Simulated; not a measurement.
# YNi5: relaxation and properties

The task, for YNi5: relax cell and atoms, see whether it has a gap, which orbitals make up the states near it and how charge is shared and compare with the cell as listed.

Computed with an electronic-structure code (DFT PBE, scalar-relativistic, plane waves, PAW, unless a step's input says otherwise).

**The experiment to reproduce.**

From a printed reference work, monograph, for a bulk crystal of YNi5: lattice constant a 4.891 Å; lattice constant c 3.961 Å.

The runs below are set against these values where they give the same quantity.

**1. Starting point**

Symmetry: P6/mmm, No. 191, hexagonal system. The conventional cell has a = 4.880 Å, b = 4.880 Å, c = 3.980 Å, α = 90.00°, β = 90.00°, γ = 120.00°. Y (site symmetry 6/mmm) has 18 Ni at 2.82 to 3.15 Å as nearest neighbours. Around Ni (site symmetry mmm) lie 8 Ni at 2.44 Å. Around Ni (site symmetry -6m2) lie 6 Ni at 2.44 Å.

As a file:

```cif
data_structure
_symmetry_space_group_name_H-M 'P 1'
_symmetry_Int_Tables_number 1
_cell_length_a 4.8800
_cell_length_b 4.8800
_cell_length_c 3.9800
_cell_angle_alpha 90.000
_cell_angle_beta 90.000
_cell_angle_gamma 120.000
_cell_volume 82.08
loop_
_atom_site_label
_atom_site_type_symbol
_atom_site_fract_x
_atom_site_fract_y
_atom_site_fract_z
_atom_site_occupancy
Y1 Y 0.00000 0.00000 0.00000 1
Ni1 Ni 0.50000 0.00000 0.50000 1
Ni2 Ni 0.50000 0.50000 0.50000 1
Ni3 Ni 0.00000 0.50000 0.50000 1
Ni4 Ni 0.33333 0.66667 0.00000 1
Ni5 Ni 0.66667 0.33333 0.00000 1
```

The structure comes from the Crystallography Open Database.

**2. Probe: one point at the start**

The input, input.yaml:

```yaml
crystal:
  lattice:
    - [4.88, 0.0, 0.0]
    - [-2.44, 4.2262039705, 0.0]
    - [0.0, 0.0, 3.98]
  atoms:
    - { symbol: "Y", position: [0.0, 0.0, 0.0] }
    - { symbol: Ni, position: [0.5, 0.0, 0.5], spin: 2.0 }
    - { symbol: Ni, position: [0.5, 0.5, 0.5], spin: 2.0 }
    - { symbol: Ni, position: [0.0, 0.5, 0.5], spin: 2.0 }
    - { symbol: Ni, position: [0.3333333333, 0.6666666667, 0.0], spin: 2.0 }
    - { symbol: Ni, position: [0.6666666667, 0.3333333333, 0.0], spin: 2.0 }
basis:
  ecutwfc: 420
kpoints:
  mp_grid: { grid: [6, 6, 4] }
hamiltonian:
  xc: pbe
scf:
  occupations: { method: gaussian, width: 0.1 }
  lower_state_search: "off"
output:
  forces: true
  stress: true
  eigenvalues: true
  populations: true
magnetization:
  spin_polarized: true
```

Launch:

```bash
$ dft run input.yaml --threads 1 --pin off --max-ram 2560MiB --backend cpu --events-out ev --progress --plain --runs-dir out
```

Log:

```text
Warning: RAYON_NUM_THREADS=1 ignored (pool sized by the plan → 1); use --threads N
Engine: dft, aarch64-unknown-linux-gnu
Pseudopotentials: kind: paw
Pseudopotential: Y, paw, valence charge 11, recommended cutoff 420 eV (normal), Y.paw
Pseudopotential: Ni, paw, valence charge 18, recommended cutoff 420 eV (normal), Ni.paw
Functional definition: PBE
  parameter kappa = 0.804
  parameter beta = 0.06672455060314922
  exchange = pbe_x(kappa = kappa, mu = beta*pi^2/3)
  correlation = pbe_c(beta = beta)
Crystal: 6 atoms, lattice volume = 82.083 Å³
Basis set: ecut = 420 eV, 1639 PW (Γ), exchange–correlation on 72×72×54 points (8 copies of the dense FFT grid, shifted against one another)
Bands: 67, of which v1, the nominal top of the filled ones, is band 51 counted from 1 (50 counted from 0)
Symmetry: 24 space group operations
Space group: P6/mmm (ITA 191), of the structure as read, at distance tolerance 4.3e-5 Å
Magnetic group: BNS 191.233 (UNI 1463), of the structure as read, at distance tolerance 4.3e-5 Å
k-points: 21 of 144
Non-local potential: Y, projectors of the file, l = 0: 3, l = 1: 2, l = 2: 2, l = 3: 1
Non-local potential: Ni, projectors of the file, l = 0: 3, l = 1: 2, l = 2: 3, l = 3: 1
PAW form: soft (Blöchl's): semilocal exchange-correlation on the pseudo side does not see the compensation charge
PAW one-centre angular grid: Y, 590 points (default); XC on 64 Gauss nodes
PAW one-centre angular grid: Ni, 590 points (default); XC on 64 Gauss nodes
Initial density: superposition of atomic densities (chi_scale 0.1, normalization cell, long waves kept (reshape's long-wave potential 0.00 eV rms))
Starting moments: Σ|m| = 10 μB on 5 of 6 sites
Initial wavefunctions: pseudopotential atomic-orbital guess
Functional: x = pbe(κ = 0.804, μ = 0.2195149727645171), c = pbe(β = 0.06672455060314922)
SCF iter   1: F=—  HF=-33047.577477 eV  |F-HF|=—  |Δ(HF+E_count)|=         —  Δρ=1.32e-1 (↑1.32e-1 ↓1.12e-1)  dr2=3.28e0  dr2_m=1.03e1  M=3.782 μB ∫|m|=4.960 μB  β_m=0.30  ethr=3.10e-3  ⟨swp⟩=5.6  Hψ=8920  notcnv=0  defer=48
preconditioner: auto → Kerker (q_TF=auto, 2.824 Å⁻¹)  [metal: Δε(μ)=0.005 eV  Ē_g=10.348 eV  σ=0.100 eV  W_gap=0.03  n_scr=26 (ndim 8)  ℏωp=31.5 eV  f_vac=0.000  D(μ)=6.85/eV (n_scr^D=70)]
spin=Collinear: Kerker preconditioning applied to the charge; magnetization (m = ρ↑ − ρ↓) channel mixes plain (no charge-response kernel on spin).
SCF iter   2: F=—  HF=-33048.318692 eV  |F-HF|=—  |Δ(HF+E_count)|=   7.41e-1  Δρ=1.25e-1 (↑8.98e-2 ↓1.25e-1)  dr2=4.52e0  dr2_m=7.51e0  M=3.149 μB ∫|m|=4.244 μB  β_m=0.30  ethr=3.10e-3  ⟨swp⟩=2.5  Hψ=4376  notcnv=0  defer=343
Mixer restart at iter 2: flushing history
spin-set hold released at iteration 2 (the charge has settled, or the pull on large starting moments outlasts its swing): the magnetisation degrees of freedom join the quasi-Newton model from the next iteration; the mixer history was flushed
SCF iter   3: F=—  HF=-33049.012998 eV  |F-HF|=—  |Δ(HF+E_count)|=   6.94e-1  Δρ=1.08e-1 (↑7.44e-2 ↓1.08e-1)  dr2=7.76e0  dr2_m=4.40e0  M=3.135 μB ∫|m|=4.161 μB  β_m=0.36  ethr=3.10e-3  ⟨swp⟩=2.6  Hψ=3884  notcnv=0  defer=343
SCF iter   4: F=—  HF=-33050.282407 eV  |F-HF|=—  |Δ(HF+E_count)|=    1.27e0  Δρ=1.73e-1 (↑7.46e-2 ↓1.73e-1)  dr2=3.07e1  dr2_m=4.59e0  M=2.885 μB ∫|m|=3.792 μB  β_m=0.08  ethr=3.10e-3  ⟨swp⟩=3.0  Hψ=4824  notcnv=0  defer=357  recentre
SCF iter   5: F=—  HF=-33048.848241 eV  |F-HF|=—  |Δ(HF+E_count)|=    1.43e0  Δρ=7.00e-2 (↑5.18e-2 ↓7.00e-2)  dr2=8.17e-1  dr2_m=2.70e0  M=2.704 μB ∫|m|=3.704 μB  β_m=0.08  ethr=3.10e-3  ⟨swp⟩=2.3  Hψ=4203  notcnv=0  defer=333
SCF iter   6: F=—  HF=-33049.122918 eV  |F-HF|=—  |Δ(HF+E_count)|=   2.75e-1  Δρ=4.20e-2 (↑3.79e-2 ↓4.20e-2)  dr2=6.03e-1  dr2_m=1.09e0  M=2.299 μB ∫|m|=3.272 μB  β_m=0.37  ethr=8.09e-4  ⟨swp⟩=2.0  Hψ=3495  notcnv=0  defer=351
SCF iter   7: F=—  HF=-33049.197953 eV  |F-HF|=—  |Δ(HF+E_count)|=   7.50e-2  Δρ=7.95e-3 (↑6.09e-3 ↓7.95e-3)  dr2=5.47e-2  dr2_m=2.15e-2  M=1.601 μB ∫|m|=2.346 μB  β_m=0.60  ethr=5.97e-4  ⟨swp⟩=2.1  Hψ=3751  notcnv=0  defer=357
SCF iter   8: F=—  HF=-33049.205364 eV  |F-HF|=—  |Δ(HF+E_count)|=   7.41e-3  Δρ=4.19e-3 (↑4.19e-3 ↓3.74e-3)  dr2=2.32e-2  dr2_m=1.79e-3  M=1.574 μB ∫|m|=2.137 μB  β_m=0.70  ethr=5.41e-5  ⟨swp⟩=2.0  Hψ=4348  notcnv=0  defer=357
SCF iter   9: F=—  HF=-33049.209982 eV  |F-HF|=—  |Δ(HF+E_count)|=   4.62e-3  Δρ=2.25e-3 (↑2.25e-3 ↓2.06e-3)  dr2=1.05e-2  dr2_m=3.26e-4  M=1.588 μB ∫|m|=2.077 μB  β_m=0.85  ethr=2.30e-5  ⟨swp⟩=2.2  Hψ=3760  notcnv=0  defer=357
SCF iter  10: F=—  HF=-33049.209703 eV  |F-HF|=—  |Δ(HF+E_count)|=   2.79e-4  Δρ=1.64e-3 (↑1.00e-3 ↓1.64e-3)  dr2=4.14e-3  dr2_m=1.86e-4  M=1.584 μB ∫|m|=2.031 μB  β_m=0.90  ethr=1.04e-5  ⟨swp⟩=1.7  Hψ=2854  notcnv=0  defer=357
SCF iter  11: F=—  HF=-33049.209507 eV  |F-HF|=—  |Δ(HF+E_count)|=   1.96e-4  Δρ=8.90e-4 (↑2.71e-4 ↓8.90e-4)  dr2=6.69e-4  dr2_m=1.13e-4  M=1.572 μB ∫|m|=2.011 μB  β_m=0.95  ethr=4.10e-6  ⟨swp⟩=1.5  Hψ=2741  notcnv=0  defer=357
SCF iter  12: F=—  HF=-33049.209490 eV  |F-HF|=—  |Δ(HF+E_count)|=   1.66e-5  Δρ=3.89e-4 (↑8.39e-5 ↓3.89e-4)  dr2=1.21e-4  dr2_m=2.71e-5  M=1.569 μB ∫|m|=2.005 μB  β_m=0.98  ethr=6.63e-7  ⟨swp⟩=1.6  Hψ=3087  notcnv=0  defer=357
SCF iter  13: F=—  HF=-33049.209502 eV  |F-HF|=—  |Δ(HF+E_count)|=   1.13e-5  Δρ=2.22e-4 (↑2.12e-4 ↓2.22e-4)  dr2=1.23e-4  dr2_m=2.11e-7  M=1.565 μB ∫|m|=1.998 μB  β_m=0.99  ethr=1.20e-7  ⟨swp⟩=2.0  Hψ=3447  notcnv=0  defer=357
SCF iter  14: F=—  HF=-33049.209497 eV  |F-HF|=—  |Δ(HF+E_count)|=   4.31e-6  Δρ=9.96e-5 (↑5.44e-5 ↓9.96e-5)  dr2=1.13e-5  dr2_m=7.15e-7  M=1.564 μB ∫|m|=1.997 μB  β_m=0.76  ethr=1.20e-7  ⟨swp⟩=1.2  Hψ=2461  notcnv=0  defer=357
SCF iter  15: F=—  HF=-33049.209494 eV  |F-HF|=—  |Δ(HF+E_count)|=   3.01e-6  Δρ=5.76e-5 (↑2.25e-5 ↓5.76e-5)  dr2=4.13e-6  dr2_m=2.67e-7  M=1.564 μB ∫|m|=1.997 μB  β_m=0.86  ethr=1.12e-8  ⟨swp⟩=2.0  Hψ=3460  notcnv=0  defer=357
SCF iter  16: F=—  HF=-33049.209494 eV  |F-HF|=—  |Δ(HF+E_count)|=   2.48e-7  Δρ=2.67e-5 (↑7.78e-6 ↓2.67e-5)  dr2=8.59e-7  dr2_m=7.02e-8  M=1.564 μB ∫|m|=1.997 μB  β_m=0.93  ethr=4.09e-9  ⟨swp⟩=1.0  Hψ=2449  notcnv=0  defer=357
SCF iter  17: F=—  HF=-33049.209494 eV  |F-HF|=—  |Δ(HF+E_count)|=   4.31e-8  Δρ=7.48e-6 (↑6.57e-6 ↓7.48e-6)  dr2=1.10e-7  dr2_m=2.39e-9  M=1.564 μB ∫|m|=1.997 μB  β_m=0.87  ethr=8.51e-10  ⟨swp⟩=1.6  Hψ=2712  notcnv=0  defer=357
SCF iter  18: F=-33049.209494 eV  HF=-33049.209494 eV  |F-HF|=5.41e-8  |Δ(HF+E_count)|=   2.76e-9  Δρ=5.05e-6 (↑4.34e-6 ↓5.05e-6)  dr2=5.65e-8  dr2_m=4.17e-10  M=1.564 μB ∫|m|=1.997 μB  ethr=9.90e-11  ⟨swp⟩=9.1  Hψ=11484  notcnv=0
SCF 1 converged in 18 iterations: F = -33049.209494 eV  dr2 = 5.65e-8
SCF converged after 18 iterations
Magnetization: 1.5642 μB (51.2821 up, 49.7179 down)
Absolute magnetization: 1.9990 μB (∫|ρ↑−ρ↓|, with the PAW one-centre terms)
Spin contamination: 0.0288 ħ² per cell (⟨S²⟩ above its minimum at these occupations)
Per-site moments (μB) at R_I (Å): [(-0.04130081293125774, 1.1622060918831083), (0.39716173415306727, 1.0057417738304162), (0.3971617341530671, 1.0057417738304162), (0.3971617341530668, 1.0057417738304162), (0.2896505800659415, 1.0057417738304162), (0.2896505800659418, 1.0057417738304162)]
Free energy (F): -33049.209494 eV
Harris-Foulkes:  -33049.209494 eV  (|F-HF|=5.41e-8)
Internal energy: -33049.173216 eV  (E = F + TS)
E sigma→0 (E₀):  -33049.191355 eV
Entropy (-TS):   -0.036278 eV (-6.046 meV/atom)
Fermi energy:    15.647911 eV
--- Per-component energies (eV) ---
  E_band       = -1674.999022
  E_kinetic    = 1721.987806
  E_local      = -21191.207869  (includes V_loc(G=0)·N_el)
  E_nonlocal   = 3228.470485
  E_hartree    = 8999.296240
  E_xc         = -598.647263
  E_vxc        = -747.480628  (∫ρ·V_xc dr)
  E_paw        = -10976.790941  (= ΣΔE_a)
  E_vpaw       = -2685.347092  (= ΣTr[D̂ρ^β])
  E_aug_tail   = 0.002660  (compensation charges beyond the density's cutoff)
  E_ewald      = -14232.284333
  E_smearing   = -0.036278  (= −TS)
  E_closure    = -0.000000  (closes the sum)
  Σ components = -33049.209494   (vs F -33049.209494, Δ=0.00e0)
--- Forces (eV/Å), atoms counted from 1 ---
  atom   1  Y      0.00000000     0.00000000     0.00000000
  atom   2  Ni     0.00000000    -0.00000000     0.00000000
  atom   3  Ni     0.00000000    -0.00000000    -0.00000000
  atom   4  Ni    -0.00000000    -0.00000000     0.00000000
  atom   5  Ni     0.00000000    -0.00000000     0.00000000
  atom   6  Ni     0.00000000     0.00000000    -0.00000000
  max |Σ_I F_I| component: 4.63e-18 eV/Å
--- Stress (GPa, compression-positive) ---
       -0.047870      -0.000000       0.000000
        0.000000      -0.047870      -0.000000
        0.000000      -0.000000      -0.403779
  P = ⅓ Tr σ = -0.1665 GPa (-1.665 kbar)
--- Band table (eV; the first three rows and the last of 42) ---
  k-point 0 ↑: bands = ["-87.6288", "-87.6056", "-87.6056", "-87.3749", "-87.3733", "-48.2781", "-48.1253", "-48.1253", "-48.1108", "-47.9939", "-47.9829", "-47.9829", "-47.8890", "-47.8577", "-47.8577", "-47.7985", "-47.6717", "-47.6717", "-47.6497", "-47.6497", "-26.3056", "-6.3505", "-6.3505", "-6.3257", "7.7462", "11.3037", "12.1847", "12.1847", "12.3271", "12.3781", "12.4142", "12.4142", "12.7449", "12.7449", "13.0234", "13.5202", "13.5202", "13.9970", "13.9970", "14.2097", "14.2847", "14.2847", "14.6438", "14.6438", "14.6970", "14.8797", "14.8797", "15.4927", "15.5006", "15.5006", "16.8251", "16.9584", "16.9673", "16.9673", "17.7377", "18.2871", "18.2871", "19.8689", "19.8689", "23.4961", "23.8775", "23.8775", "26.1817", "26.1817", "26.3376", "27.1200", "27.1200"]
  k-point 1 ↑: bands = ["-87.6282", "-87.6056", "-87.6056", "-87.3755", "-87.3734", "-48.2916", "-48.1240", "-48.1240", "-48.0787", "-47.9893", "-47.9893", "-47.9800", "-47.9218", "-47.8576", "-47.8576", "-47.7985", "-47.6652", "-47.6652", "-47.6511", "-47.6511", "-26.3025", "-6.3883", "-6.3457", "-6.3457", "8.4079", "11.3055", "11.6930", "12.0745", "12.0745", "12.4950", "12.6329", "12.6329", "12.9154", "12.9154", "13.6932", "13.6932", "13.7388", "13.7388", "13.9496", "14.1632", "14.6707", "14.6707", "14.6774", "14.7225", "14.7225", "14.7987", "14.9308", "14.9308", "14.9722", "14.9722", "15.4929", "16.6044", "16.6044", "16.7448", "17.2735", "17.2735", "19.0184", "21.7103", "21.7103", "23.1481", "23.1481", "23.5545", "24.7947", "25.3238", "25.3238", "26.7313", "26.7313"]
  k-point 2 ↑: bands = ["-87.6275", "-87.6056", "-87.6056", "-87.3762", "-87.3733", "-48.3040", "-48.1227", "-48.1227", "-48.0037", "-47.9975", "-47.9955", "-47.9955", "-47.9673", "-47.8576", "-47.8576", "-47.7985", "-47.6589", "-47.6589", "-47.6525", "-47.6525", "-26.2995", "-6.4497", "-6.3408", "-6.3408", "9.8732", "10.4037", "11.3737", "11.9821", "11.9821", "12.5755", "12.9640", "12.9640", "13.1381", "13.1381", "13.5352", "13.5874", "13.5874", "13.8163", "13.8163", "13.8163", "14.2224", "14.2224", "14.6579", "14.7342", "14.7342", "15.0818", "15.0818", "15.1557", "15.4930", "15.5308", "15.5308", "15.7917", "15.7917", "16.5244", "16.6832", "16.6832", "20.6284", "21.9666", "22.4706", "22.4706", "23.1771", "23.8374", "23.8374", "25.0678", "25.0678", "25.2305", "25.2305"]
  k-point 20 ↓: bands = ["-87.1227", "-87.1227", "-87.1116", "-87.0129", "-87.0129", "-47.6792", "-47.6792", "-47.5595", "-47.5410", "-47.5388", "-47.5388", "-47.5178", "-47.5178", "-47.4442", "-47.4067", "-47.4067", "-47.3450", "-47.3450", "-47.3449", "-47.3438", "-26.3265", "-6.4770", "-6.3914", "-6.3914", "11.3018", "11.3018", "11.7290", "11.7290", "12.4584", "12.5264", "13.1943", "13.1943", "13.2319", "13.2319", "13.2491", "13.8632", "13.8632", "13.9045", "13.9045", "14.0134", "14.2108", "14.6442", "14.6442", "14.7286", "14.9965", "15.0994", "15.1462", "15.1462", "15.2619", "15.6725", "15.6725", "16.2949", "16.2949", "16.5198", "17.2869", "19.6362", "19.6362", "19.8452", "19.8452", "20.9057", "25.2860", "25.3367", "25.3367", "25.7906", "27.6244", "27.6244", "28.6682"]
--- Löwdin populations: 6 sites ---
  site symbol       q [e]    m [muB]
     0      Y     11.0140    -0.1114
     1     Ni     17.7912     0.3901
     2     Ni     17.7912     0.3901
     3     Ni     17.7912     0.3901
     4     Ni     17.7887     0.2914
     5     Ni     17.7887     0.2914
  spilling = 0.010247 (of n_electrons = 101.000000)
```

Run time: 22 s. Hardware: 1 thread of Arm Neoverse V2, shared host; peak memory 0.47 GiB.

By site:

```
atom  moment in the atom's sphere (μB)  Löwdin electrons
  Y1                             -0.04             11.01
 Ni2                              0.40             17.79
 Ni3                              0.40             17.79
 Ni4                              0.40             17.79
 Ni5                              0.29             17.79
 Ni6                              0.29             17.79
```

The Löwdin counts miss 1.03 of the 101 electrons, which the atomic orbitals do not span, so they are no charges.

From the probe: pressure -0.2 GPa, largest force 0.00 eV/Å, gap on this mesh none (metal). By this gap the next run takes a mesh of 9×9×10.

[end of part 1 of 4]
